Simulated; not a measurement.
# Sn on a Ga site in GaAs, part 3 of 3

What does a Sn on a Ga site cost in GaAs, and how do its neighbours move? It is set in a cell of 32 host atoms, in the charges +1, 0.

DFT LDA, scalar-relativistic, plane waves, PAW. The steps go on from the part before.

### Step 15. The log goes on: Sn on a Ga site (a), charge +0, atoms relaxed at the host's cell

The log, continued, shortened:

```text
    - { symbol: As, position: [0.7507008472418377, 0.5021923747731596, 0.5009464657227103] }
    - { symbol: As, position: [0.7493363756950606, 0.0018078981954577356, 0.00016382899494993275] }
    - { symbol: As, position: [0.5176251090802256, 0.017735154761090832, 0.2674262105752242] }
    - { symbol: As, position: [0.2500739428485334, 0.0017327900683964809, 0.4996862984835264] }
--- Löwdin populations: 32 sites ---
[...]
    19     As     15.0313    -0.0000
    20     As     14.9839     0.0000
    21     As     14.9842     0.0000
    22     As     14.9844     0.0000
    23     As     14.9838     0.0000
    24     As     14.9841    -0.0000
    25     As     14.9844     0.0000
    26     As     14.9841     0.0000
    27     As     14.9841     0.0000
    28     As     14.9840    -0.0000
    29     As     14.9840     0.0000
    30     As     15.0309    -0.0000
    31     As     14.9840     0.0000
  spilling = 0.001586 (of n_electrons = 449.000000)
```

It took 19 min on 4 threads of Intel Xeon at 2.70GHz, shared host; peak memory 5.8 GiB.

The steps of the relaxation:

| step | energy from step 1 (eV/cell) | largest force component (eV/Å) |
| --- | --- | --- |
| 1 | 0.0000 | 1.8551 |
| 2 | -0.5888 | 0.4085 |
| 3 | -0.6124 | 0.0137 |
| 4 | -0.6124 | 0.0138 |

Step 1 is the start. Step 4 solves the same geometry again.

The atom that moved most is As18, by 0.20 Å.

For the maps the cell is shifted so that the defect's site lies at its middle.

Density in a lattice plane of the grid's cell (edges 9.71 and 9.71 Å, at 0.506 of the third edge), which holds Sn and Ga and As.

Values in e/Å³, 12 rows by 12 columns:
```
 0.95  0.21  0.05  0.06  0.07  0.05  0.03  0.12  0.80  1.48  0.31  0.55
 0.89  0.46  0.20  0.60  0.34  0.08  0.03  0.07  0.13  0.08  0.06  0.27
29.36  0.94  0.92 40.65  0.56  0.05  0.02  0.03  0.03  0.02  0.08  1.02
 1.42  0.29  0.54  0.86  0.18  0.05  0.06  0.08  0.05  0.03  0.12  0.79
 0.08  0.07  0.33  0.96  0.36  0.21  0.90  0.51  0.09  0.03  0.07  0.13
 0.03  0.11  2.66 22.99  0.63  1.40 14.21  1.20  0.07  0.03  0.03  0.03
 0.03  0.16  1.25  1.09  0.26  0.99  1.90  0.25  0.05  0.04  0.07  0.05
 0.04  0.08  0.13  0.08  0.07  0.24  0.57  0.36  0.17  0.44  0.34  0.08
 0.04  0.03  0.03  0.03  0.07  0.75 20.27  1.17  0.68 38.91  0.77  0.06
 0.06  0.07  0.05  0.04  0.12  1.18  4.05  0.38  0.53  1.25  0.22  0.05
 0.48  0.33  0.08  0.04  0.08  0.18  0.13  0.07  0.25  0.77  0.46  0.19
45.31  0.58  0.05  0.04  0.03  0.03  0.03  0.07  0.96 28.85  1.12  0.73
```
Columns run along the first of these edges and rows up along the second, over one cell in 12 and 12 even steps from the bottom left corner. Atoms in the plane (fractional): Sn at (0.50, 0.49), Ga at (0.24, 0.74), Ga at (1.00, 0.99), Ga at (0.75, 0.24), As at (0.49, 0.22), As at (0.23, 0.49), As at (0.99, 0.74), As at (0.75, 0.99).

ELF in the same plane.

Values, 12 rows by 12 columns:
```
0.23 0.40 0.10 0.10 0.15 0.07 0.03 0.35 0.64 0.58 0.66 0.27
0.72 0.64 0.43 0.27 0.27 0.16 0.03 0.18 0.41 0.29 0.12 0.61
0.22 0.71 0.27 0.20 0.26 0.11 0.02 0.03 0.03 0.01 0.23 0.61
0.58 0.62 0.27 0.26 0.38 0.09 0.15 0.19 0.08 0.02 0.37 0.64
0.25 0.12 0.65 0.72 0.62 0.38 0.32 0.31 0.21 0.03 0.18 0.39
0.02 0.33 0.54 0.20 0.70 0.26 0.00 0.30 0.18 0.02 0.03 0.03
0.03 0.46 0.63 0.59 0.55 0.30 0.22 0.37 0.10 0.09 0.14 0.07
0.03 0.22 0.40 0.23 0.14 0.51 0.71 0.62 0.39 0.27 0.28 0.16
0.02 0.03 0.03 0.02 0.18 0.60 0.19 0.69 0.31 0.20 0.26 0.12
0.09 0.14 0.07 0.03 0.36 0.63 0.48 0.68 0.27 0.23 0.40 0.10
0.29 0.28 0.16 0.03 0.21 0.50 0.40 0.13 0.57 0.73 0.64 0.43
0.26 0.27 0.11 0.02 0.03 0.03 0.02 0.20 0.60 0.22 0.70 0.28
```
Columns run along the first of these edges and rows up along the second, over one cell in 12 and 12 even steps from the bottom left corner. Atoms in the plane (fractional): Sn at (0.50, 0.49), Ga at (0.24, 0.74), Ga at (1.00, 0.99), Ga at (0.75, 0.24), As at (0.49, 0.22), As at (0.23, 0.49), As at (0.99, 0.74), As at (0.75, 0.99).

Both are smooth fields of the valence electrons: close to the nuclei they are not physical.

The highest ELF values outside the cores: 0.78 on the As–Ga line, 1.1 Å from As; 0.72 on the As–Sn line, 1.1 Å from As.

### Step 16. Charge state +1

The start is the relaxed geometry of the nearest charge, nudged a little.

input.yaml reads:

```yaml
crystal:
  lattice:
    - [-5.6033815718, -5.6033815718, 5.6033815718]
    - [5.6033815718, -5.6033815718, -5.6033815718]
    - [5.6033815718, 5.6033815718, 5.6033815718]
  atoms:
    - { symbol: Sn, position: [0.2550660871, 0.755107463, 0.0049112851] }
    - { symbol: Ga, position: [-0.0008607303, 0.7508155586, 0.2547903882] }
    - { symbol: Ga, position: [0.5043471474, 0.4994799992, 0.0003642003] }
    - { symbol: Ga, position: [0.2497692392, 0.4994888116, 0.2545117562] }
    - { symbol: Ga, position: [-0.0044800898, 0.4960060142, 0.4951160346] }
    - { symbol: Ga, position: [0.7505481764, 0.7508134375, 0.500655621] }
    - { symbol: Ga, position: [0.5045975848, 0.7508135987, 0.7491660818] }
    - { symbol: Ga, position: [-0.0008606289, 0.0052395084, 0.0003477981] }
    - { symbol: Ga, position: [0.7506532615, 0.2511163631, 0.0006122589] }
    - { symbol: Ga, position: [0.5009598103, 0.2560346939, 0.2511355735] }
    - { symbol: Ga, position: [0.2510939614, 0.2512268976, 0.5009464317] }
    - { symbol: Ga, position: [-0.0044488625, 0.2454280265, 0.7456056086] }
    - { symbol: Ga, position: [0.7452389258, 0.4965575022, 0.7461775458] }
    - { symbol: Ga, position: [0.7559914219, 0.0015451317, 0.2511684473] }
    - { symbol: Ga, position: [0.5009033065, 0.0014985506, 0.5057590747] }
    - { symbol: Ga, position: [0.2497758943, 0.0049157577, 0.7492449159] }
    - { symbol: As, position: [0.2489908832, 0.7508348618, 0.7327041066] }
    - { symbol: As, position: [-0.0195539453, 0.7469574422, -0.0047499989] }
    - { symbol: As, position: [0.4991113875, 0.50027202, 0.7499192215] }
    - { symbol: As, position: [0.2514121122, 0.4861700099, 0.0013836032] }
    - { symbol: As, position: [-0.0007267016, 0.5000353953, 0.2490805136] }
    - { symbol: As, position: [0.7492374464, 0.7504680661, 0.2513549389] }
    - { symbol: As, position: [0.5011546819, 0.7505078804, 0.4992780168] }
    - { symbol: As, position: [-0.0008681907, -0.000718708, 0.7494849156] }
    - { symbol: As, position: [0.7507515834, 0.2513253759, 0.7519052576] }
    - { symbol: As, position: [0.5012582304, 0.2497534446, 0.0001901429] }
    - { symbol: As, position: [0.2501233371, 0.2499748171, 0.2514765457] }
    - { symbol: As, position: [0.0023357542, 0.2513537186, 0.5009921173] }
    - { symbol: As, position: [0.7507008472, 0.5021923748, 0.5009464657] }
    - { symbol: As, position: [0.7493363757, 0.0018078982, 0.000163829] }
    - { symbol: As, position: [0.5193441637, 0.0233080004, 0.2727976969] }
    - { symbol: As, position: [0.2500739428, 0.0017327901, 0.4996862985] }
  host:
    lattice:
      - [0.0, 2.8016907859, 2.8016907859]
      - [2.8016907859, 0.0, 2.8016907859]
      - [2.8016907859, 2.8016907859, 0.0]
    atoms:
      - { symbol: Ga, position: [0.0, 0.0, 0.0] }
      - { symbol: As, position: [0.75, 0.75, 0.75] }
total_charge: 1
basis:
  ecutwfc: 420
  xc_grid: 2
kpoints:
  mp_grid: { grid: [3, 3, 3], shift: [0.0, 0.0, 0.0] }
hamiltonian:
  xc: lda
scf:
  occupations: { method: gaussian, width: 0.02 }
output:
  forces: true
  stress: false
  eigenvalues: true
  charged_corrections:
    defect_position: [0.25, 0.75, 0.0]
    epsilon: [[15.8256, 0.0, 0.0], [0.0, 15.8256, 0.0], [0.0, 0.0, 15.8256]]
  write_density: true
  write_potential: true
  elf: true
  volumetric_format: npy
relax:
  adjacent_minimum: "off"
  f_tol: 0.025
  max_steps: 45
```

The run is started by

```bash
> dft run input.yaml --threads 4 --pin off --max-ram 8192MiB --backend cpu --events-out ev --progress --plain --runs-dir out
```

The log of the run, shortened:

```text
Warning: RAYON_NUM_THREADS=4 ignored (pool sized by the plan → 4); use --threads N
[...]
Pseudopotentials: kind: paw
Pseudopotential: Sn, paw, valence charge 14, recommended cutoff 420 eV (normal), Sn.paw
Pseudopotential: Ga, paw, valence charge 13, recommended cutoff 420 eV (normal), Ga.paw
Pseudopotential: As, paw, valence charge 15, recommended cutoff 420 eV (normal), As.paw
Functional definition: SPW92
[...]
Crystal: 32 atoms, lattice volume = 703.737 Å³
[...]
  F (periodic)     = -137881.304255  (uncorrected; the corrections below are reported, never added to it)
[...]
  F Makov-Payne    = -137881.156517  (F + E_corr1; no measured alignment; for a localised charge, not one spread in a band: unchecked)
  no potential alignment in this run, which stands beside a crystal: run the host's input off dft write-host-input, and read the two finished runs by dft place-levels (neither reads a slab, a wire or a sheet, whose cell leaves a vacuum)
--- Band table (eV; the first three rows and the last of 14) ---
```

### Step 17. The log goes on: Sn on a Ga site (a), charge +1, atoms relaxed at the host's cell

The log, continued, shortened:

```text
[...]
--- Relaxed structure (4 steps of the walk, 4 accepted, 0 SCFs on fresh bases) ---
  F+E_penalty+E_count = -137881.30425505 eV   max|allowed force component| = 5.197e-3 eV/Å
  atoms:
    - { symbol: Sn, position: [0.2504990055872913, 0.7511311074915937, 0.0006321435822597421] }
    - { symbol: Ga, position: [-0.0002615508570406322, 0.7510300016191196, 0.2553321591678507] }
[...]
    - { symbol: Ga, position: [0.755746361577164, 0.0014409971205617267, 0.25098490556269126] }
    - { symbol: Ga, position: [0.5007298261281884, 0.001376647500648165, 0.5057050153321674] }
    - { symbol: Ga, position: [0.2502956956478918, 0.00564449697029773, 0.7499344723164432] }
    - { symbol: As, position: [0.250255550348641, 0.7509064344117037, 0.735402978955027] }
    - { symbol: As, position: [-0.014607394099787396, 0.7510735160346249, 0.0006220396714524123] }
```

### Step 18. The log goes on: Sn on a Ga site (a), charge +1, atoms relaxed at the host's cell

The log, continued, shortened:

```text
    - { symbol: As, position: [0.4991206902718526, 0.5002322190888918, 0.7497864566202264] }
    - { symbol: As, position: [0.2501672572728495, 0.48587736708870477, 0.00041981774723839904] }
    - { symbol: As, position: [-0.0005005141120373868, 0.5001748234270228, 0.2492562675360149] }
    - { symbol: As, position: [0.7497231701777027, 0.750882083841233, 0.2514428511853298] }
[...]
    - { symbol: As, position: [0.0018673651429062382, 0.251442250993807, 0.5009632501462471] }
    - { symbol: As, position: [0.7507037789409455, 0.5023889750242075, 0.5009738750200017] }
    - { symbol: As, position: [0.7497432890659431, 0.0019664398730073196, 0.00044677518490426893] }
    - { symbol: As, position: [0.5155939763703596, 0.016144530951310992, 0.2656991794502338] }
    - { symbol: As, position: [0.2502872418185314, 0.0019762368589729823, 0.5000178600104872] }
```

Run time: 7.4 min. Hardware: 4 threads of Intel Xeon at 2.70GHz, shared host; peak memory 4.6 GiB.

Relaxation path:

| step | energy from step 1 (eV/cell) | largest force component (eV/Å) |
| --- | --- | --- |
| 1 | 0.0000 | 0.4965 |
| 2 | -0.0330 | 0.2320 |
| 3 | -0.0411 | 0.0052 |
| 4 | -0.0411 | 0.0052 |

Step 1 is the start. Step 4 solves the same geometry again.

Largest move: As31, 0.07 Å.

For the maps the cell is shifted so that the defect's site lies at its middle.

Density in a lattice plane of the grid's cell (edges 9.71 and 9.71 Å, at 0.506 of the third edge), which holds Sn and Ga and As.

Ten even steps from ' ' (0.02 e/Å³) to '@' (45.25 e/Å³):
```
::                                ..::        ..
                                                
                                                
..                                              
**..      ::@@..                              ::
::        ....                                ..
                                                
                                                
                                                
          ==++        ..--..                    
          ::..        ....                      
                                                
                                                
                                                
                      ..==::      ..%%::        
                      ::==        ..::          
                                                
                                                
                                                
@@..                              ::**::      ::
```
Columns run along the first of these edges and rows up along the second, over one cell in 24 and 20 even steps from the bottom left corner. Atoms in the plane (fractional): Sn at (0.50, 0.49), Ga at (0.24, 0.75), Ga at (1.00, 0.99), Ga at (0.75, 0.24), As at (0.50, 0.23), As at (0.23, 0.49), As at (0.99, 0.74), As at (0.75, 0.99).

ELF in the same plane.

Ten even steps from '0' (0.00) to '9' (0.77):
```
023200000000004774379630
466411222210014788787433
998743333310003566532369
568952113310001111001588
249830203310000000002673
379630123200000000004773
776433466311233210014788
532379997643443320003566
001687678843113320001111
003772259730003320000000
015763488520024310000000
015888776433355311122210
013676422357987643333310
001111001478778853113320
000000002674249830203310
000000004773269731023300
122210014887787433466411
333310003677642369998743
123310001222101488668953
303310000000002673239830
```
Columns run along the first of these edges and rows up along the second, over one cell in 24 and 20 even steps from the bottom left corner. Atoms in the plane (fractional): Sn at (0.50, 0.49), Ga at (0.24, 0.75), Ga at (1.00, 0.99), Ga at (0.75, 0.24), As at (0.50, 0.23), As at (0.23, 0.49), As at (0.99, 0.74), As at (0.75, 0.99).

Both are smooth fields of the valence electrons: close to the nuclei they are not physical.

Outside the cores ELF peaks at 0.79 on the As–Ga line, 1.1 Å from As; 0.74 on the As–Sn line, 1.1 Å from As.

### Step 19. Energies of the defect

| charge | E(defect cell) - E(host) (eV) | image and alignment correction (eV) | over the neutral state, Fermi level at the valence top (eV) | formation energy (eV) | moment over the host's (μB) | largest move (Å) | neighbours |
| --- | --- | --- | --- | --- | --- | --- | --- |
| +1 | -2180.563 | 0.357 | -0.908 | 0.59 | 0.00 | 0.15 | 4 As at 2.57 Å |
| 0 | -2171.060 | 0.000 | 0.000 | 1.49 | 0.00 | 0.16 | 4 As at 2.59 Å |

Atoms are taken from and returned to the elements' standard states: Ga -3706.981 eV, Sn -5879.535 eV an atom at this level. Charged cells are corrected for image charges with the static dielectric tensor and aligned with the host's potential at far atoms (dft place-levels); the valence top of the host lies at 8.238 eV on the runs' scale, and no band-filling term is added.

| Fermi level (eV) | charge +1 | charge 0 |
| --- | --- | --- |
| 0.00 | 0.59 | 1.49 |
| 0.12 | 0.71 | 1.49 |
| 0.24 | 0.83 | 1.49 |
| 0.36 | 0.95 | 1.49 |
| 0.49 | 1.07 | 1.49 |

### Step 20. Summary of results

The summary covers parts 1 to 3. Changes of volume or cell count from the first structure of part 1.

```
                                                               quantity                                                                      value
                                            relaxed cell (conventional)  a = 5.603 Å, b = 5.603 Å, c = 5.603 Å, α = 90.00°, β = 90.00°, γ = 90.00°
                                                   space group (0.01 Å)                                                            F-43m (No. 216)
                                                                 volume                                                              21.99 Å³/atom
formation energy (elements from runs with the same settings, not shown)                                                              -0.32 eV/atom
                                                               host gap                                                                    0.49 eV
                                              formation energy, neutral                                                                    1.49 eV
                                                        moment, neutral                                                                    0.00 μB
             nearest atoms after relaxation, one image of each, neutral                                                             4 As at 2.59 Å
                                     level (+1/0) above the valence top                                                  0.91 eV (outside the gap)
                       step 4, run with ecutwfc 120 eV (against step 3)                                converged, 8 SCF cycles; not a sound result
                      step 7, run with dispersion d3bj (against step 6)                    -334.4 meV/atom; the pressure goes from 0.0 to -2.6 GPa
```

In words: The cell shrank by 7.5 % in volume on relaxing. Against the measured lattice constant a of GaAs, 5.65325 Å (298 K; a printed reference work, textbook), the calculated 5.603 Å is off by -0.9 %. That is the cell relaxed with LDA, without thermal expansion or zero-point motion. The neutral defect costs 1.49 eV against the elements. The neutral defect adds no moment in this cell, where a carrier can spread over band states. Among the charges computed the stable one is +1 at the valence top and stays so across the gap of 0.49 eV. In charge 0 the extra carrier would gain by moving to a band edge of the host at this level and cell size; a small cell and a semilocal functional both favour that, so a real bound level isn't ruled out. The alignment term, up to 0.21 eV here, is marked as doubtful by the program in a cell of this size. Levels are placed in the host's Kohn-Sham gap, which is usually too small at this level and squeezes them. A cell of 32 sites leaves finite-size errors of tenths of an eV, or more where the defect fills or empties host bands. Other minima may exist. Where the defect's electrons or holes spill into a band, band filling in so small a cell adds more. Some runs ended without the moments they were started with.
